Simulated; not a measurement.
**TiO2: a line through an energy map**

One line of a two-coordinate grid on TiO₂ (I4_1/amd, No. 141; 6 atoms in the cell): c/a of the conventional cell at fixed volume is varied, at shift of O3 along [0 0 1] = 0.10 Å.

Method: DFT PBE+U, scalar-relativistic, plane waves, PAW.

16 further runs of the same task are left out: 16 set aside as unsound or not needed.

**Experimental background.**

**Q: What are the cell and the bond lengths?**

A: Anatase is tetragonal, space group I4₁/amd, with compiled cell edges a = 3.7842 Å and c = 9.5146 Å [6]. A compiled EXAFS result, taken at the Ti K edge, puts the six nearest oxygens at an average of 1.97 Å from titanium [7]; the shell in fact consists of four shorter and two slightly longer bonds. The handbook density of 3.84 g/cm³ [8] is a little over 1% below what this cell implies for stoichiometric TiO₂. The density therefore suits a rough check only.

**Q: Where does direct optical absorption set in?**

A: Ellipsometry at 20 K on an undoped single crystal shows a sharp peak at 3.79 eV for light polarized perpendicular to c, with an Urbach tail below it, and a broader feature at 4.61 eV [5]. For light polarized along c the peak is at 4.13 eV [5]. The 3.79 and 4.13 eV peaks stay in place in a crystal n-doped to 2 × 10¹⁹ cm⁻³ [5]. The source reports strongly bound excitons in anatase [5], so the 3.79 eV peak is not the direct quasiparticle gap, which lies higher by roughly 0.2 eV. The smallest gap is indirect and lies below the peak.

**Q: Where are the Raman lines?**

A: In a commercial powder with crystallites of about 200 nm, excited at 514.5 nm, the Eg modes are at 143.0 (at 298 K), 197.8 and 638.4 cm⁻¹, and the lower B1g mode is at 394.8 cm⁻¹, all at room temperature and within ±0.6 cm⁻¹ [2]. A single position, 516.1 cm⁻¹, is given for both A1g and the upper B1g mode [2], so it cannot test the splitting between them.

**Q: How do the infrared modes respond to strain?**

A: Single-crystal values quoted from earlier work put the two transverse Eu modes at 262.0 and 435 cm⁻¹, and the A2u mode at 367 cm⁻¹ [9]. Epitaxial films on (110) NdGaO₃, stretched in the plane and compressed along c, have lower Eu frequencies at room temperature. In a 20 nm film strained by 1.67% along a and 1.44% along b, the lower mode is at 242.7 or 244.6 cm⁻¹, depending on polarization, and the upper one at 425.8 or 424.9 cm⁻¹ [9]. In films of 80 and 100 nm, with strains of 0.8% or less, the lower mode lies between 252.8 and 257.3 cm⁻¹ [9]. The source regards the shifts in these two films as equal within error, and argues from the small Eu shifts that a dramatic softening of the A2u mode is unlikely [9].

**Q: What is its thermochemistry at room temperature?**

A: Compiled values give an enthalpy of formation from the elements of −224.6 kcal/mol at 298.15 K [1], a standard entropy of 49.9 J/(mol K) at 298 K [3] and a heat capacity Cp of 55.3 J/(mol K) at 298.15 K [4]. The enthalpy is too coarse a test for the energy difference between anatase and rutile, which is only a few kJ/mol.

Sources

[1] a printed reference work, on thermochemical properties of inorganic elements and compounds
[2] "Contactless Temperature Sensing at the Microscale Based on Titanium Dioxide Raman Thermometry" (2021, doi:10.3390/bios11040102)
[3] a printed reference work, on thermochemistry of titanium hydride, halides, oxides, carbide, nitride
[4] a printed reference work, on heat capacities of inorganic compounds
[5] "Strongly bound excitons in anatase TiO2 single crystals and nanoparticles" (2016, arXiv:1601.01244)
[6] a printed reference work, on octahedral connectivity and titanium dioxide polymorph structures
[7] a printed reference work, on structure of silica sonogels and aerogels
[8] a printed reference work, on physical properties and thermochemistry of common oxides
[9] "No clear evidence of ferroelectric order in tensile-strained anatase-TiO2 thin films grown on (110) NdGaO3 substrates" (2016, arXiv:1602.02571)

This is context; the session makes no direct comparison.

**1. The system as given**

Symmetry: I4_1/amd, No. 141, tetragonal system. Conventional cell: a = 3.818 Å, b = 3.818 Å, c = 9.778 Å, α = 90.00°, β = 90.00°, γ = 90.00°. Around Ti (site symmetry -4m2) lie 6 O at 1.96 to 2.01 Å. O (site symmetry 2mm) is surrounded by 3 Ti at 1.96 to 2.01 Å.

Structure file:

```
Ti O
1.0
    -1.90885    1.90885    4.88879
     1.90885   -1.90885    4.88879
     1.90885    1.90885   -4.88879
Ti O
2 4
Direct
  0.00000 0.00000 0.00000
  0.75000 0.25000 0.50000
  0.20527 0.20527 0.00000
  0.95527 0.45527 0.50000
  0.54473 0.04473 0.50000
  0.79473 0.79473 0.00000
```

It is the result of an earlier relaxation at this level (volume 11.88 Å³/atom; gap on the mesh: 2.65 eV).

**2. What is varied**

Atoms count from 1 in the order of the input.

The energy is mapped over a free internal coordinate and the cell.

- shift of O3 along [0 0 1], its symmetry partners moved as symmetry demands (measured in the relaxed cell): 7 values from −0.15 to 0.15 Å
- c/a of the conventional cell at fixed volume: 7 values from 2.049 to 3.073

Nothing else is relaxed (all other coordinates fixed). Energies count from the relaxed crystal. Points are written as (first, second).

**3. Point (0.10 Å, 2.049)**

The input, input.yaml:

```yaml
crystal:
  lattice:
    - [-2.0562453961, 2.0562453961, 4.2130411922]
    - [2.0562453961, -2.0562453961, 4.2130411922]
    - [2.0562453961, 2.0562453961, -4.2130411922]
  atoms:
    - { symbol: Ti, position: [0.0, 0.0, 0.0] }
    - { symbol: Ti, position: [0.75, 0.25, 0.5] }
    - { symbol: O, position: [0.2154957172, 0.2154957172, 0.0] }
    - { symbol: O, position: [0.9654957172, 0.4654957172, 0.5] }
    - { symbol: O, position: [0.5345042828, 0.0345042828, 0.5] }
    - { symbol: O, position: [0.7845042828, 0.7845042828, 0.0] }
basis:
  ecutwfc: 520.0
kpoints:
  mp_grid: { grid: [8, 8, 8] }
hamiltonian:
  xc: pbe
  hubbard: { sites: [{ species: Ti, l: d, u_eff: 4.0 }] }
scf:
  occupations: { method: gaussian, width: 0.05 }
output:
  forces: true
  stress: true
  eigenvalues: true
  write_density: true
  write_potential: true
  elf: true
  volumetric_format: npy
```

Launch:

```
dft run input.yaml --threads 2 --pin off --max-ram 4096MiB --backend cpu --events-out ev --progress --plain --runs-dir out
```

Log:

```text
Warning: RAYON_NUM_THREADS=2 ignored (pool sized by the plan → 2); use --threads N
Ti: projections on atomic orbitals take those of the free atom [Ne] 3s2 3p6 3d2 4s2, of charge +0.00 (hamiltonian.pseudopotentials.projection_atoms); the dataset's partial waves leave at most 4.1e-7 of an orbital's norm unspanned inside its sphere
O: projections on atomic orbitals take those of the free atom [He] 2s2 2p4, of charge +0.00 (hamiltonian.pseudopotentials.projection_atoms); the dataset's partial waves leave at most 1.9e-8 of an orbital's norm unspanned inside its sphere
Engine: dft, x86_64-unknown-linux-gnu
Pseudopotentials: kind: paw
Pseudopotential: Ti, paw, valence charge 12, recommended cutoff 420 eV (normal), Ti.paw
Pseudopotential: O, paw, valence charge 6, recommended cutoff 420 eV (normal), O.paw
Functional definition: PBE
  parameter kappa = 0.804
  parameter beta = 0.06672455060314922
  exchange = pbe_x(kappa = kappa, mu = beta*pi^2/3)
  correlation = pbe_c(beta = beta)
Crystal: 6 atoms, lattice volume = 71.253 Å³
Basis set: ecut = 520 eV, 1919 PW (Γ), exchange–correlation on 80×80×80 points (8 copies of the dense FFT grid, shifted against one another)
Bands: 30, of which v1, the nominal top of the filled ones, is band 24 counted from 1 (23 counted from 0)
Symmetry: 16 space group operations
Space group: I41/amd (ITA 141), of the structure as read, at distance tolerance 4.1e-5 Å
k-points: 59 of 512
Non-local potential: Ti, projectors of the file, l = 0: 3, l = 1: 2, l = 2: 3, l = 3: 1
Non-local potential: O, projectors of the file, l = 0: 2, l = 1: 2, l = 2: 1
PAW form: soft (Blöchl's): semilocal exchange-correlation on the pseudo side does not see the compensation charge
PAW one-centre angular grid: Ti, 590 points (default); XC on 64 Gauss nodes
PAW one-centre angular grid: O, 110 points (default); XC on 64 Gauss nodes
Initial density: superposition of atomic densities (chi_scale 0.1, normalization cell, long waves of neutral atoms under a Hubbard term (reshape's long-wave potential 0.00 eV rms, cloud 2.26 Å wide))
Initial wavefunctions: pseudopotential atomic-orbital guess
Functional: x = pbe(κ = 0.804, μ = 0.2195149727645171), c = pbe(β = 0.06672455060314922)
SCF iter   1: F=—  HF=-7270.531138 eV  |F-HF|=—  |Δ(HF+E_count)|=         —  Δρ=8.53e-2  dr2=5.34e0  ethr=3.10e-3  ⟨swp⟩=5.2  Hψ=7116  notcnv=0
preconditioner: auto → none  [insulator: Δε(μ)=3.174 eV  Ē_g=10.280 eV  σ=0.050 eV  W_gap=1.00  n_scr=14 (ndim 8)  ℏωp=24.9 eV  f_vac=0.008  D(μ)=0.00/eV (n_scr^D=0)  ε∞_Penn≈6.9]
SCF iter   2: F=—  HF=-7270.616754 eV  |F-HF|=—  |Δ(HF+E_count)|=   8.56e-2  Δρ=1.07e-1  dr2=7.41e0  ethr=3.10e-3  ⟨swp⟩=4.0  Hψ=5012  notcnv=0  defer=98
SCF iter   3: F=—  HF=-7269.657679 eV  |F-HF|=—  |Δ(HF+E_count)|=   9.59e-1  Δρ=3.27e-2  dr2=7.94e-1  ethr=3.10e-3  ⟨swp⟩=4.5  Hψ=4203  notcnv=0  defer=96
SCF iter   4: F=—  HF=-7269.623329 eV  |F-HF|=—  |Δ(HF+E_count)|=   3.44e-2  Δρ=1.20e-2  dr2=9.01e-2  ethr=1.65e-3  ⟨swp⟩=2.3  Hψ=2549  notcnv=0  defer=93
SCF iter   5: F=—  HF=-7269.647612 eV  |F-HF|=—  |Δ(HF+E_count)|=   2.43e-2  Δρ=2.61e-3  dr2=2.23e-3  ethr=1.88e-4  ⟨swp⟩=2.6  Hψ=2983  notcnv=0  defer=93
SCF iter   6: F=—  HF=-7269.648845 eV  |F-HF|=—  |Δ(HF+E_count)|=   1.23e-3  Δρ=3.94e-4  dr2=8.56e-5  ethr=4.65e-6  ⟨swp⟩=2.1  Hψ=2432  notcnv=0  defer=93
SCF iter   7: F=—  HF=-7269.648856 eV  |F-HF|=—  |Δ(HF+E_count)|=   1.09e-5  Δρ=1.46e-4  dr2=1.47e-5  ethr=1.78e-7  ⟨swp⟩=2.1  Hψ=2515  notcnv=0  defer=89
SCF iter   8: F=-7269.648855 eV  HF=-7269.648855 eV  |F-HF|=4.34e-9  |Δ(HF+E_count)|=   1.18e-6  Δρ=9.81e-6  dr2=2.91e-8  ethr=2.08e-10  ⟨swp⟩=14.2  Hψ=14498  notcnv=0
SCF 1 converged in 8 iterations: F = -7269.648855 eV  dr2 = 2.91e-8
SCF converged after 8 iterations
Free energy (F): -7269.648855 eV
Harris-Foulkes:  -7269.648855 eV  (|F-HF|=4.34e-9)
Internal energy: -7269.648855 eV  (E = F + TS)
E sigma→0 (E₀):  -7269.648855 eV
Fermi energy:    8.071685 eV
--- Per-component energies (eV) ---
  E_band       = -488.131581
  E_kinetic    = 1245.064659
  E_local      = -3702.424709  (includes V_loc(G=0)·N_el)
  E_nonlocal   = 195.097456
  E_hartree    = 1433.514870
  E_xc         = -492.324737
  E_vxc        = -623.333947  (∫ρ·V_xc dr)
  E_hubbard    = 6.497423  (on-site DFT+U / exact-exchange correction)
  E_vhub       = 4.480988  (the Hubbard potential's part of the band-sum identity)
  E_paw        = -2721.033182  (= ΣΔE_a)
  E_vpaw       = -474.043387  (= ΣTr[D̂ρ^β])
  E_aug_tail   = 0.003222  (compensation charges beyond the density's cutoff)
  E_ewald      = -3234.043858
  E_smearing   = -0.000000  (= −TS)
  E_closure    = 0.000000  (closes the sum)
  Σ components = -7269.648855   (vs F -7269.648855, Δ=0.00e0)
--- Forces (eV/Å), atoms counted from 1 ---
  atom   1  Ti     0.00000000     0.00000000     0.00000000
  atom   2  Ti     0.00000000     0.00000000     0.00000000
  atom   3  O      0.00000000     0.00000000     1.88301370
  atom   4  O      0.00000000     0.00000000     1.88301370
  atom   5  O      0.00000000     0.00000000    -1.88301370
  atom   6  O      0.00000000     0.00000000    -1.88301370
  max |Σ_I F_I| component: 2.22e-16 eV/Å
--- Stress (GPa, compression-positive) ---
      -11.483185       0.000000       0.000000
        0.000000     -11.483185      -0.000000
        0.000000       0.000000      39.820714
  P = ⅓ Tr σ = 5.6181 GPa (56.181 kbar)
--- Band table (eV; the first three rows and the last of 59) ---
  k-point 0: bands = ["-50.5272", "-50.4447", "-26.9709", "-26.7459", "-26.7459", "-26.6267", "-26.6267", "-26.5979", "-10.6225", "-9.5961", "-9.0430", "-8.8772", "3.0527", "3.0527", "3.1978", "4.3647", "4.4400", "4.5249", "4.5249", "6.1795", "6.1795", "6.4446", "6.4446", "6.7123", "9.3459", "10.5014", "10.5996", "10.8453", "10.8453", "11.1394"]
  k-point 1: bands = ["-50.5236", "-50.4475", "-26.9721", "-26.7757", "-26.7452", "-26.6357", "-26.6191", "-26.5811", "-10.5191", "-9.5601", "-9.0279", "-8.8732", "2.8423", "3.0085", "3.1402", "4.2650", "4.3745", "4.4288", "4.7765", "5.7385", "6.0263", "6.1429", "6.1999", "6.7149", "9.6961", "10.4406", "10.5641", "10.7882", "11.1054", "11.2232"]
  k-point 2: bands = ["-50.5134", "-50.4554", "-26.9726", "-26.8353", "-26.7416", "-26.6590", "-26.5995", "-26.5573", "-10.2443", "-9.4890", "-8.9901", "-8.8687", "2.4920", "2.9202", "3.0077", "3.9622", "4.0720", "4.3035", "4.7930", "5.0250", "5.2272", "6.0771", "6.2191", "6.6592", "10.2677", "10.3811", "10.6777", "10.8455", "11.2572", "11.3363"]
  k-point 58: bands = ["-50.4848", "-50.4848", "-26.7901", "-26.7901", "-26.7779", "-26.7779", "-26.5964", "-26.5964", "-9.8054", "-9.8054", "-9.3099", "-9.3099", "3.1023", "3.1023", "3.5236", "3.5236", "4.8031", "4.8031", "5.8262", "5.8262", "5.9475", "5.9475", "6.2141", "6.2141", "9.9019", "9.9019", "10.8261", "10.8261", "10.9537", "10.9537"]
Occupation matrices written to <dir>
```

It took 25 s on 2 threads of Intel Xeon at 2.50GHz (Skylake/Cascade Lake), shared host; peak memory 0.59 GiB.

The maps below are laid out on this run's own conventional cell (a, b, c = 4.112, 4.112, 8.426 Å).

Density in a lattice plane of the grid's cell (edges 4.11 and 8.43 Å, at 0.000 of the third edge), which holds Ti and O.

Values in e/Å³, 12 rows by 6 columns:
```
2.52 0.45 0.90 4.59 0.90 0.45
4.56 0.89 0.40 2.24 0.40 0.89
5.84 1.14 2.37 9.93 2.37 1.14
0.28 0.15 0.37 2.24 0.37 0.15
0.02 0.06 0.84 4.59 0.84 0.06
0.01 0.05 0.97 6.08 0.97 0.05
0.02 0.02 0.12 0.31 0.12 0.02
0.28 0.11 0.02 0.02 0.02 0.11
5.84 0.97 0.05 0.01 0.05 0.97
4.56 0.83 0.06 0.02 0.06 0.83
2.52 0.42 0.16 0.31 0.16 0.42
9.97 2.48 1.15 6.08 1.15 2.48
```
Columns run along the first of these edges and rows up along the second, over one cell in 6 and 12 even steps from the bottom left corner. Atoms in the plane (fractional): Ti at (0.00, 0.00), Ti at (0.50, 0.75), O at (0.00, 0.22), O at (0.50, 0.97), O at (0.50, 0.53), O at (0.00, 0.78).

ELF in the same plane.

Values, 12 rows by 6 columns:
```
0.45 0.11 0.67 0.72 0.67 0.11
0.74 0.69 0.09 0.44 0.09 0.69
0.60 0.75 0.56 0.00 0.56 0.75
0.66 0.23 0.11 0.44 0.11 0.23
0.01 0.10 0.77 0.72 0.77 0.10
0.00 0.13 0.80 0.63 0.80 0.13
0.01 0.01 0.34 0.64 0.34 0.01
0.66 0.34 0.01 0.01 0.01 0.34
0.60 0.79 0.13 0.00 0.13 0.79
0.74 0.78 0.09 0.01 0.10 0.78
0.45 0.14 0.24 0.64 0.24 0.14
0.00 0.57 0.75 0.63 0.75 0.57
```
Columns run along the first of these edges and rows up along the second, over one cell in 6 and 12 even steps from the bottom left corner. Atoms in the plane (fractional): Ti at (0.00, 0.00), Ti at (0.50, 0.75), O at (0.00, 0.22), O at (0.50, 0.97), O at (0.50, 0.53), O at (0.00, 0.78).

Both are smooth fields of the valence electrons: close to the nuclei they are not physical.

Maxima of ELF outside the ion cores: 0.85 in the shell around O, 0.6 Å from O; 0.84 beside O, off the lines to its neighbours, 0.6 Å from O.

On the map this point reads 205 meV/atom.

**4. The run at (0.10 Å, 2.220)**

input.yaml, as its differences from that of step 3:

```diff
@@ -2,5 +2,5 @@
   lattice:
-    - [-2.0562453961, 2.0562453961, 4.2130411922]
-    - [2.0562453961, -2.0562453961, 4.2130411922]
-    - [2.0562453961, 2.0562453961, -4.2130411922]
+    - [-2.0021208653, 2.0021208653, 4.4439074726]
+    - [2.0021208653, -2.0021208653, 4.4439074726]
+    - [2.0021208653, 2.0021208653, -4.4439074726]
   atoms:
@@ -25,5 +25 @@
   eigenvalues: true
-  write_density: true
-  write_potential: true
-  elf: true
-  volumetric_format: npy
```

Launch:

```
dft run input.yaml --threads 2 --pin off --max-ram 4096MiB --backend cpu --events-out ev --progress --plain --runs-dir out
```

Log (excerpt; [...] marks lines left out):

```text
Warning: RAYON_NUM_THREADS=2 ignored (pool sized by the plan → 2); use --threads N
Ti: projections on atomic orbitals take those of the free atom [Ne] 3s2 3p6 3d2 4s2, of charge +0.00 (hamiltonian.pseudopotentials.projection_atoms); the dataset's partial waves leave at most 4.1e-7 of an orbital's norm unspanned inside its sphere
O: projections on atomic orbitals take those of the free atom [He] 2s2 2p4, of charge +0.00 (hamiltonian.pseudopotentials.projection_atoms); the dataset's partial waves leave at most 1.9e-8 of an orbital's norm unspanned inside its sphere
[...]
Pseudopotentials: kind: paw
Pseudopotential: Ti, paw, valence charge 12, recommended cutoff 420 eV (normal), Ti.paw
Pseudopotential: O, paw, valence charge 6, recommended cutoff 420 eV (normal), O.paw
Functional definition: PBE
[...]
Crystal: 6 atoms, lattice volume = 71.253 Å³
[...]
SCF iter   9: F=-7270.490714 eV  HF=-7270.490714 eV  |F-HF|=2.36e-9  |Δ(HF+E_count)|=   1.31e-8  Δρ=1.94e-6  dr2=2.67e-9  ethr=1.04e-10  ⟨swp⟩=2.5  Hψ=6122  notcnv=0
[...]
SCF converged after 9 iterations
Free energy (F): -7270.490714 eV
[...]
E sigma→0 (E₀):  -7270.490714 eV
Fermi energy:    8.160956 eV
[...]
--- Forces (eV/Å), atoms counted from 1 ---
  atom   1  Ti     0.00000000    -0.00000000     0.00000000
  atom   2  Ti     0.00000000    -0.00000000     0.00000000
  atom   3  O      0.00000000     0.00000000     0.26868973
  atom   4  O      0.00000000    -0.00000000     0.26868973
  atom   5  O     -0.00000000    -0.00000000    -0.26868973
  atom   6  O      0.00000000     0.00000000    -0.26868973
[...]
--- Stress (GPa, compression-positive) ---
       -9.224696       0.000000       0.000000
        0.000000      -9.224696       0.000000
        0.000000      -0.000000      12.276653
  P = ⅓ Tr σ = -2.0576 GPa (-20.576 kbar)
--- Band table (eV; the first three rows and the last of 59) ---
[...]
Occupation matrices written to <dir>
```

Wall time 22 s (2 threads of Intel Xeon at 2.50GHz (Skylake/Cascade Lake), shared host); peak memory 0.61 GiB.

On the map this point reads 64 meV/atom.

**5. The run at (0.10 Å, 2.390)**

input.yaml, as its differences from that of step 4:

```diff
@@ -2,5 +2,5 @@
   lattice:
-    - [-2.0021208653, 2.0021208653, 4.4439074726]
-    - [2.0021208653, -2.0021208653, 4.4439074726]
-    - [2.0021208653, 2.0021208653, -4.4439074726]
+    - [-1.953252267, 1.953252267, 4.669054219]
+    - [1.953252267, -1.953252267, 4.669054219]
+    - [1.953252267, 1.953252267, -4.669054219]
   atoms:
```

Launch:

```
dft run input.yaml --threads 2 --pin off --max-ram 4096MiB --backend cpu --events-out ev --progress --plain --runs-dir out
```

Log (excerpt; [...] marks lines left out):

```text
Warning: RAYON_NUM_THREADS=2 ignored (pool sized by the plan → 2); use --threads N
Ti: projections on atomic orbitals take those of the free atom [Ne] 3s2 3p6 3d2 4s2, of charge +0.00 (hamiltonian.pseudopotentials.projection_atoms); the dataset's partial waves leave at most 4.1e-7 of an orbital's norm unspanned inside its sphere
O: projections on atomic orbitals take those of the free atom [He] 2s2 2p4, of charge +0.00 (hamiltonian.pseudopotentials.projection_atoms); the dataset's partial waves leave at most 1.9e-8 of an orbital's norm unspanned inside its sphere
[...]
Pseudopotentials: kind: paw
Pseudopotential: Ti, paw, valence charge 12, recommended cutoff 420 eV (normal), Ti.paw
Pseudopotential: O, paw, valence charge 6, recommended cutoff 420 eV (normal), O.paw
Functional definition: PBE
[...]
Crystal: 6 atoms, lattice volume = 71.253 Å³
[...]
SCF iter   9: F=-7270.736530 eV  HF=-7270.736530 eV  |F-HF|=5.84e-9  |Δ(HF+E_count)|=   2.12e-8  Δρ=3.90e-6  dr2=6.14e-9  ethr=2.08e-10  ⟨swp⟩=10.5  Hψ=7765  notcnv=0
[...]
SCF converged after 9 iterations
Free energy (F): -7270.736530 eV
[...]
E sigma→0 (E₀):  -7270.736530 eV
Fermi energy:    8.276804 eV
[...]
--- Forces (eV/Å), atoms counted from 1 ---
  atom   1  Ti     0.00000000    -0.00000000     0.00000000
  atom   2  Ti     0.00000000     0.00000000     0.00000000
  atom   3  O      0.00000000    -0.00000000    -0.61946355
  atom   4  O      0.00000000    -0.00000000    -0.61946355
  atom   5  O     -0.00000000    -0.00000000     0.61946355
  atom   6  O      0.00000000    -0.00000000     0.61946355
[...]
--- Stress (GPa, compression-positive) ---
       -5.101478       0.000000       0.000000
        0.000000      -5.101478       0.000000
       -0.000000      -0.000000      -3.238083
  P = ⅓ Tr σ = -4.4803 GPa (-44.803 kbar)
--- Band table (eV; the first three rows and the last of 59) ---
[...]
Occupation matrices written to <dir>
```

Wall time 17 s (2 threads of Intel Xeon at 2.50GHz (Skylake/Cascade Lake), shared host); peak memory 0.64 GiB.

That is 23 meV/atom from the zero.

(Part 1 of 2 ends here.)
